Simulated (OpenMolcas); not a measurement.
# HF/def2-TZVPD (RICD fitting) run of SO3 (sulfur trioxide)

Aim: the vertical ionisation energy of SO3 (sulfur trioxide) at HF/def2-TZVPD (RICD fitting), from 2 runs. 

The calculation is run with OpenMolcas 26.06.

1 further run of the same task is left out (set aside as unsound or not needed).

**Experimental background.**

Sulfur trioxide, SO₃, free molecule

The free SO₃ molecule is planar with D₃h symmetry, its three equivalent S–O bonds having strong multiple-bond character and a length of 1.4198 Å from infrared spectroscopy, a compiled value [8]. Removing one oxygen atom to leave SO₂ takes 342.7 kJ/mol in a reference compilation [7]. A static well depth exceeds the zero-kelvin dissociation energy by roughly 14 kJ/mol, the zero-point energy lost when the bond breaks.

For formation of the gas from the elements, reference works give enthalpies of −94.6 kcal/mol at 298.16 K [1], −94.39 kcal/mol at 298.15 K [2] and −395.4 kJ/mol [3]; these agree to within about 1 kJ/mol. The compiled standard molar entropy of the gas is 256.65 J/(mol K) at 298.15 K [4].

The electrons are firmly held, with a compiled first ionisation energy of 12.82 eV [6]. The oxygen atoms are only weakly basic: the compiled proton affinity is 588.3 kJ/mol [5], well below that of water.

The asymmetric stretch ν₃ is represented by an infrared band at 1396 cm⁻¹, assigned to SO₃ in an SO₂-containing mixed ice irradiated with soft X-rays at 50 K [9]. The same table also lists the band for unirradiated ice at 90 K [9], which makes its assignment to an irradiation product uncertain. It belongs in any case to a molecule in ice, and is a poor reference for the free molecule.

Sources

[1] a printed reference work, on thermodynamic properties and molecular dipole moments tables
[2] a printed reference work, on heats and free energies of formation of compounds
[3] a printed reference work, on standard thermodynamic properties of inorganic and organic substances
[4] a printed reference work, on thermochemical data of inorganic oxides and sulfates
[5] a printed reference work, on gas-phase proton affinities of small molecules
[6] a printed reference work, on ionisation energies of gas-phase atoms and small molecules
[7] a printed reference work, on melting points, boiling points and bond dissociation energies
[8] a printed reference work, on gas-phase molecular structures of inorganic molecules
[9] "The effect of broadband soft X-rays in SO2-containing ices: Implication on the photochemistry of ices towards young stellar objects" (2015, arXiv:1509.00237)

This is context; the session makes no direct comparison.

**1. The molecule**

SO3 has 4 atoms, charge 0, and is taken as a singlet. SMILES: `O=S(=O)=O`. The coordinates come from a PBE0-D4/def2-TZVP relaxation.

Bond lengths: O1–S2 1.419 Å, S2–O3 1.419 Å, S2–O4 1.419 Å. Angles: O1–S2–O3 120.0°, O1–S2–O4 120.0°, O3–S2–O4 120.0°.

**2. Energy and gradient at HF/def2-TZVPD (RICD fitting)**

input.xyz

```xyz
4

O     -1.121570    -0.684610     0.536720
S      0.000010    -0.000030    -0.000040
O      1.308940    -0.327680     0.440460
O     -0.187380     1.012320    -0.977150
```

job.input

```
* O3S Hartree-Fock

&GATEWAY
 BasLib
 $CurrDir
 Coord
 input.xyz
 Basis
 def2-TZVPD
 Group
 NoSym
 RICD

&SEWARD

&SCF
 PrOrbitals
 0

&ALASKA
```

The basis set def2-TZVPD is read from a file made from the Basis Set Exchange's data (not shown).

The run is started by

```console
export MOLCAS_MEM=1860
pymolcas job.input > job.log
```

What it wrote:

```text
--- Start Module: gateway ---
[...]
--- Stop Module: gateway /rc=_RC_ALL_IS_WELL_ ---
[...]
      Basis functions          166
[...]
--- Start Module: scf ---
[...]
       Convergence after  12 Iterations
[...]
::    Total SCF energy                               -622.1728606128
[...]
      Total spin, S                                     0.0000000000
[...]
      Total electronic charge=   40.000000
      Total            charge=   -0.000000
[...]
      Dipole Moment (debye):
      Origin of the operator (angstrom)=    0.0000   -0.0000   -0.0000
                   X=  1.0834E-04               Y= -2.0537E-04               Z= -2.6905E-04           Total=  3.5539E-04
      Quadrupole Moment (debye*angstrom):
[...]
--- Stop Module: scf /rc=_RC_ALL_IS_WELL_ ---
[...]
--- Start Module: alaska ---
[...]
 *              Molecular gradients               *
 **************************************************
  Irreducible representation: a
 ------------------------------------------------------------------------------------------
                              X                       Y                       Z
 ------------------------------------------------------------------------------------------
  O1               -4.38064641193812E-02   -2.67323048329846E-02    2.09714806089121E-02
  S2                1.22519293566750E-05   -2.35751510559014E-05   -2.40785114468383E-05
  O3                5.11187058159699E-02   -1.27937895665484E-02    1.72135177816450E-02
  O4               -7.32449362595045E-03    3.95496695507020E-02   -3.81609198787665E-02
 ------------------------------------------------------------------------------------------
--- Stop Module: alaska /rc=_RC_ALL_IS_WELL_ ---
[...]
```

It took 18 s on 1 thread of Arm Neoverse V2, shared host; peak memory 0.45 GiB.

**3. The doublet cation**

input.xyz is that of step 2.

job.inp

```
&gateway
baslib=$CurrDir
coord=input.xyz
basis=def2-TZVPD
group=NoSym
ricd
&seward
&scf
uhf
charge=1
spin=2
prorbitals=0
&alaska
```

The basis set def2-TZVPD is read from a file made from the Basis Set Exchange's data (not shown).

The run is started by

```console
export MOLCAS_MEM=1860
pymolcas job.inp > job.log
```

What it wrote:

```text
--- Start Module: gateway ---
[...]
--- Stop Module: gateway /rc=_RC_ALL_IS_WELL_ ---
[...]
      Basis functions          166
[...]
--- Start Module: scf ---
[...]
       Convergence after  18 Iterations
[...]
::    Total SCF energy                               -621.6955814449
[...]
      Total spin, S                                     0.5486763793
[...]
      Total electronic charge=   39.000000
      Total            charge=    1.000000
[...]
      Dipole Moment (debye):
      Origin of the operator (angstrom)=    0.0000   -0.0000   -0.0000
                   X= -9.4561E-04               Y= -7.1255E-04               Z=  1.4139E-04           Total=  1.1924E-03
      Center of Charge (angstrom)
[...]
--- Stop Module: scf /rc=_RC_ALL_IS_WELL_ ---
[...]
--- Start Module: alaska ---
[...]
 *              Molecular gradients               *
 **************************************************
  Irreducible representation: a
 ------------------------------------------------------------------------------------------
                              X                       Y                       Z
 ------------------------------------------------------------------------------------------
  O1               -4.95256299238243E-02   -3.02298901565745E-02    2.37120430388664E-02
  S2               -1.17638526842945E-04   -6.94632445577118E-05    1.36386422628647E-05
  O3                5.79101185391337E-02   -1.44797133598376E-02    1.94828818848336E-02
  O4               -8.26685008835426E-03    4.47790667608956E-02   -4.32085635660719E-02
 ------------------------------------------------------------------------------------------
--- Stop Module: alaska /rc=_RC_ALL_IS_WELL_ ---
[...]
```

Run time: 34 s. Hardware: 1 thread of Arm Neoverse V2, shared host; peak memory 0.45 GiB.

**4. What came out**

Level: HF/def2-TZVPD (RICD fitting).

| quantity | value |
| --- | --- |
| singlet SO3: total energy | -622.17286 Eh |
| singlet SO3: dipole moment | 0.00 D |
| singlet SO3: HOMO energy | -14.68 eV |
| singlet SO3: LUMO energy | 0.63 eV |
| singlet SO3: HOMO–LUMO gap | 15.32 eV |
| singlet SO3: largest force on an atom | 2.851 eV/Å |
| doublet cation: total energy | -621.69558 Eh |
| doublet cation: HOMO energy (highest over α and β) | -21.83 eV |
| doublet cation: LUMO energy (lowest over α and β) | -11.32 eV |
| doublet cation: ⟨S²⟩ | 0.850 |
| doublet cation: largest force on an atom | 3.229 eV/Å |
| vertical ionisation energy (to the doublet cation) | 12.987 eV |

What this shows: The vertical ionisation energy comes to 12.99 eV (1253 kJ/mol). The largest force (singlet SO3) is 2.85 eV/Å: the shape isn't a stationary point for this species at this level. −ε(HOMO) before ionisation, 14.68 eV, is 1.70 eV above this ionisation energy. Mulliken charges (singlet SO3) run from -0.46 on O1 to +1.37 on S2; in a basis this large or diffuse they mean little. Mulliken charges (doublet cation) run from -0.15 on O3 to +1.45 on S2; in a basis this large or diffuse they mean little.
